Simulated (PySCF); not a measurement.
# GeO (SMILES [O]=[Ge]) at M06-2X/cc-pVTZ

What is the energy change on altering one bond length of GeO at M06-2X/cc-pVTZ? The job is set up through a Python script.

The results are computed with PySCF 2.14.0.

9 further runs of the same task are left out: 4 that didn't finish, 5 set aside as unsound or not needed.

**Experimental background.**

Germanium monoxide is a closed-shell diatomic with ten valence electrons, isovalent with CO and SiO, and it has a short, strong and polar multiple bond.

The equilibrium Ge–O distance in the X ¹Σ⁺ ground state, compiled from spectroscopy, is 1.625 Å [2]. Two other reference works give 1.651 Å [3] and 1.650 Å [4] for the gaseous molecule. These are old values, too long by about 0.03 Å, and the shorter distance is the one to set beside a computed equilibrium geometry.

The harmonic wavenumber ωₑ of the ground state is 986.49 cm⁻¹, also a compiled spectroscopic value [2]. The observed stretching fundamental of ⁷⁴Ge¹⁶O in an inert gas matrix is 973 cm⁻¹ [5]. The two are different quantities: anharmonicity lowers the fundamental by roughly 9 cm⁻¹, and the matrix can shift it further. A harmonic calculation therefore belongs beside ωₑ.

For the strength of the bond, reference works give 669 kJ/mol [6] and, in an older compilation, a dissociation energy of 6.89 eV [7]; on a common scale they differ by about 4 kJ/mol. Both are somewhat higher than the later accepted value of roughly 660 kJ/mol. The polarity of the bond appears in a total dipole moment of 3.282 D for the gaseous molecule [1].

The compiled standard entropy of the gas, 219.91 J/(mol K) [8], is an old value, lower than later tables by about 4 J/(mol K).

Sources

[1] a printed reference work, on electric dipole moments of small molecules
[2] a printed reference work, on spectroscopic constants of ground-state diatomic molecules
[3] a printed reference work, on bond energies and lengths of gaseous monoxides
[4] a printed reference work, on bond properties of heteronuclear diatomic molecules
[5] a printed reference work, on vibrational frequencies of diatomic molecules and radicals
[6] a printed reference work, on melting points, boiling points and bond dissociation energies
[7] a printed reference work, on electron affinities and diatomic molecule dissociation energies
[8] a printed reference work, on germanium electrode potentials and thermodynamic data

This is context; the session makes no direct comparison.

## (1) The system as given

The species is GeO (2 atoms), meant as a singlet with charge 0. SMILES: `[O]=[Ge]`. The shape comes from GFN2-xTB, which is rough for such elements, and wasn't checked as a minimum.

Bond lengths: O1–Ge2 1.576 Å.

## (2) The energy at M06-2X/cc-pVTZ

Contents of calc.py:

```python
from pyscf import gto, dft

system = gto.M(
    atom='''
O      0.000000     0.000000     0.000000
Ge     0.000000     0.000000     2.979134
''',
    max_memory=1860,
    unit='bohr',
    charge=0,
    verbose=3,
    basis='cc-pvtz',
)

mf = dft.RKS(system, xc='m06-2x')
mf.conv_tol = 1e-10
mf.grids.level = 5
mf.kernel()
if not mf.converged:
    mf = mf.newton().run(mf.mo_coeff, mf.mo_occ)

e_tot = mf.e_tot
print('E = %.10f Eh' % e_tot)
```

On the command line:

```sh
$ OMP_NUM_THREADS=1 python calc.py
```

The program printed:

```text
converged SCF energy = -2152.26724169958
E = -2152.2672416996 Eh
```

Run time: 11 s. Hardware: 1 thread of Arm Neoverse V2, shared host; peak memory 0.36 GiB.

## (3) The distorted shape at the same level

Contents of input.py:

```python
from pyscf import gto, dft

system = gto.M(
    atom='O 0.000000 0.000000 -1.891810; Ge 0.000000 0.000000 1.576490',
    spin=0,
    max_memory=1860,
    basis='cc-pvtz',
    verbose=4,
)

mf = dft.RKS(system)
mf.xc = 'm06-2x'
mf.conv_tol = 1e-10
mf.grids.level = 5
mf.kernel()
if not mf.converged:
    mf = mf.newton().run(mf.mo_coeff, mf.mo_occ)

energy = mf.e_tot
print('E = %.10f Eh' % energy)
```

On the command line:

```sh
$ OMP_NUM_THREADS=1 python input.py
```

The program printed:

```text
PySCF version 2.14.0

[INPUT] num. atoms = 2
[INPUT] num. electrons = 40
[INPUT] charge = 0
[INPUT] spin (= nelec alpha-beta = 2S) = 0
[INPUT] symmetry False subgroup None
[INPUT] Mole.unit = angstrom
[INPUT] Symbol           X                Y                Z      unit          X                Y                Z       unit  Magmom
[INPUT]  1 O      0.000000000000   0.000000000000  -1.891810000000 AA    0.000000000000   0.000000000000  -3.575002779713 Bohr   0.0
[INPUT]  2 Ge     0.000000000000   0.000000000000   1.576490000000 AA    0.000000000000   0.000000000000   2.979134338116 Bohr   0.0

nuclear repulsion = 39.0592987906237
number of shells = 19
number of NR pGTOs = 153
number of NR cGTOs = 73
basis = cc-pvtz
ecp = {}

******** <class 'pyscf.dft.rks.RKS'> ********
method = RKS
initial guess = minao
damping factor = 0
level_shift factor = 0
DIIS = <class 'pyscf.scf.diis.CDIIS'>
diis_start_cycle = 1
diis_space = 8
diis_damp = 0
SCF conv_tol = 1e-10
SCF conv_tol_grad = None
SCF max_cycles = 50
direct_scf = True
direct_scf_tol = 1e-13
XC library pyscf.dft.libxc version 7.0.0
    S. Lehtola, C. Steigemann, M. J.T. Oliveira, and M. A.L. Marques.,  SoftwareX 7, 1–5 (2018)
XC functionals = m06-2x
    Y. Zhao and D. G. Truhlar.,  Theor. Chem. Acc. 120, 215 (2008)
    Y. Zhao and D. G. Truhlar.,  Theor. Chem. Acc. 120, 215 (2008)
radial grids:
    Treutler-Ahlrichs [JCP 102, 346 (1995); DOI:10.1063/1.469408] (M4) radial grids

becke partition: Becke, JCP 88, 2547 (1988); DOI:10.1063/1.454033
pruning grids: <function nwchem_prune>
grids dens level: 5
symmetrized grids: False
atomic radii adjust function: <function treutler_atomic_radii_adjust>
small_rho_cutoff = 0
Set gradient conv threshold to 1e-05
Initial guess from minao.
tot grids = 87720
init E= -2151.01887940381
  HOMO = -0.372975949669082  LUMO = -0.0978381523483567  gap/eV = 7.48688
cycle= 1 E= -2151.02532971371  delta_E= -0.00645  |g|= 1.39  |ddm|= 1.04
  HOMO = -0.0706306745359555  LUMO = -0.0600785999961264  gap/eV = 0.28714
cycle= 2 E= -2141.42148637782  delta_E=  9.6  |g|= 4.57  |ddm|= 5.33
  HOMO = -0.22420995157435  LUMO = 0.0447077487577801  gap/eV = 7.31762
cycle= 3 E= -2144.8463040871  delta_E= -3.42  |g|= 2.35  |ddm|= 4.33
  HOMO = -0.415006594202357  LUMO = -0.0902894279693962  gap/eV = 8.83600
cycle= 4 E= -2150.91602957479  delta_E= -6.07  |g|= 1.62  |ddm|= 2.67
  HOMO = -0.297362861824601  LUMO = -0.164918140653752  gap/eV = 3.60400
cycle= 5 E= -2151.15371599699  delta_E= -0.238  |g|= 1.38  |ddm|= 0.319
  HOMO = -0.227796251858679  LUMO = -0.184806252817192  gap/eV = 1.16982
cycle= 6 E= -2151.71335585953  delta_E= -0.56  |g|= 0.789  |ddm|= 0.653
  HOMO = -0.325120046311732  LUMO = -0.133145063733144  gap/eV = 5.22391
cycle= 7 E= -2151.26993639509  delta_E= 0.443  |g|= 1.37  |ddm|= 0.485
  HOMO = -0.204270130784484  LUMO = -0.143259004584  gap/eV = 1.66020
cycle= 8 E= -2147.59625125065  delta_E= 3.67  |g|= 3.31  |ddm|= 2.18
  HOMO = -0.244493622178988  LUMO = -0.156133542002057  gap/eV = 2.40440
cycle= 9 E= -2151.8931472625  delta_E= -4.3  |g|= 0.119  |ddm|= 1.64
  HOMO = -0.250279504535752  LUMO = -0.137819392531255  gap/eV = 3.06020
cycle= 10 E= -2151.90336424555  delta_E= -0.0102  |g|= 0.164  |ddm|= 0.304
  HOMO = -0.246124062920221  LUMO = -0.140929144685779  gap/eV = 2.86250
cycle= 11 E= -2151.92209740945  delta_E= -0.0187  |g|= 0.0815  |ddm|= 0.244
  HOMO = -0.243987350746989  LUMO = -0.138255095399774  gap/eV = 2.87712
cycle= 12 E= -2151.92327309487  delta_E= -0.00118  |g|= 0.138  |ddm|= 0.132
  HOMO = -0.242062818795396  LUMO = -0.136694930429955  gap/eV = 2.86721
cycle= 13 E= -2151.92616353883  delta_E= -0.00289  |g|= 0.123  |ddm|= 0.0663
  HOMO = -0.239552160342779  LUMO = -0.128030613297115  gap/eV = 3.03466
cycle= 14 E= -2151.93236205304  delta_E= -0.0062  |g|= 0.0343  |ddm|= 0.111
  HOMO = -0.236603348248929  LUMO = -0.115187497559397  gap/eV = 3.30389
cycle= 15 E= -2151.93328456397  delta_E= -0.000923  |g|= 0.0134  |ddm|= 0.139
  HOMO = -0.238115906211617  LUMO = -0.119301998559393  gap/eV = 3.23309
cycle= 16 E= -2151.93349059968  delta_E= -0.000206  |g|= 0.00503  |ddm|= 0.0529
  HOMO = -0.237893382102921  LUMO = -0.118820508245017  gap/eV = 3.24014
cycle= 17 E= -2151.93350669681  delta_E= -1.61e-05  |g|= 0.00296  |ddm|= 0.0186
  HOMO = -0.238067160063245  LUMO = -0.119427964477623  gap/eV = 3.22834
cycle= 18 E= -2151.93351361064  delta_E= -6.91e-06  |g|= 0.000969  |ddm|= 0.00855
  HOMO = -0.238049165288357  LUMO = -0.119336610872329  gap/eV = 3.23033
cycle= 19 E= -2151.93351437363  delta_E= -7.63e-07  |g|= 0.000229  |ddm|= 0.00268
  HOMO = -0.238050854500136  LUMO = -0.119352290152585  gap/eV = 3.22995
cycle= 20 E= -2151.93351441401  delta_E= -4.04e-08  |g|= 1.15e-05  |ddm|= 0.000413
  HOMO = -0.238051439859577  LUMO = -0.119354517995772  gap/eV = 3.22991
cycle= 21 E= -2151.93351441417  delta_E= -1.61e-10  |g|= 2.06e-06  |ddm|= 3.25e-05
  HOMO = -0.238051467541252  LUMO = -0.119354530002021  gap/eV = 3.22991
cycle= 22 E= -2151.93351441417  delta_E= -1.36e-12  |g|= 6.04e-07  |ddm|= 3.18e-06
  HOMO = -0.238051492817004  LUMO = -0.119354626380722  gap/eV = 3.22991
Extra cycle  E= -2151.93351441418  delta_E= -4.09e-12  |g|= 1.56e-06  |ddm|= 2.04e-06
converged SCF energy = -2151.93351441418
E = -2151.9335144142 Eh
```

It took 18 s on 1 thread of Arm Neoverse V2, shared host; peak memory 0.37 GiB.

## (4) Outcome

At M06-2X/cc-pVTZ:

| quantity | value |
| --- | --- |
| first shape: total energy | -2152.26724 Eh |
| first shape: dipole moment | 3.32 D |
| first shape: HOMO energy | -9.74 eV |
| first shape: LUMO energy | -0.96 eV |
| first shape: HOMO–LUMO gap | 8.77 eV |
| distorted shape: total energy | -2151.93351 Eh |
| distorted shape: dipole moment | 5.52 D |
| distorted shape: HOMO energy | -6.48 eV |
| distorted shape: LUMO energy | -3.25 eV |
| distorted shape: HOMO–LUMO gap | 3.23 eV |
| energy change with the O1–Ge2 bond stretched from 1.576 to 3.468 Å | 9.081 eV |

**Reading.** One bond (distorted shape) is far stretched, which a spin-restricted single reference describes badly; a broken-symmetry solution may lie lower. With the O1–Ge2 bond stretched from 1.576 to 3.468 Å the energy rises by 9.08 eV (209 kcal/mol). The first shape isn't relaxed at this level, so the change isn't measured from a minimum. A restricted reference can't describe the breaking bond well at this length.
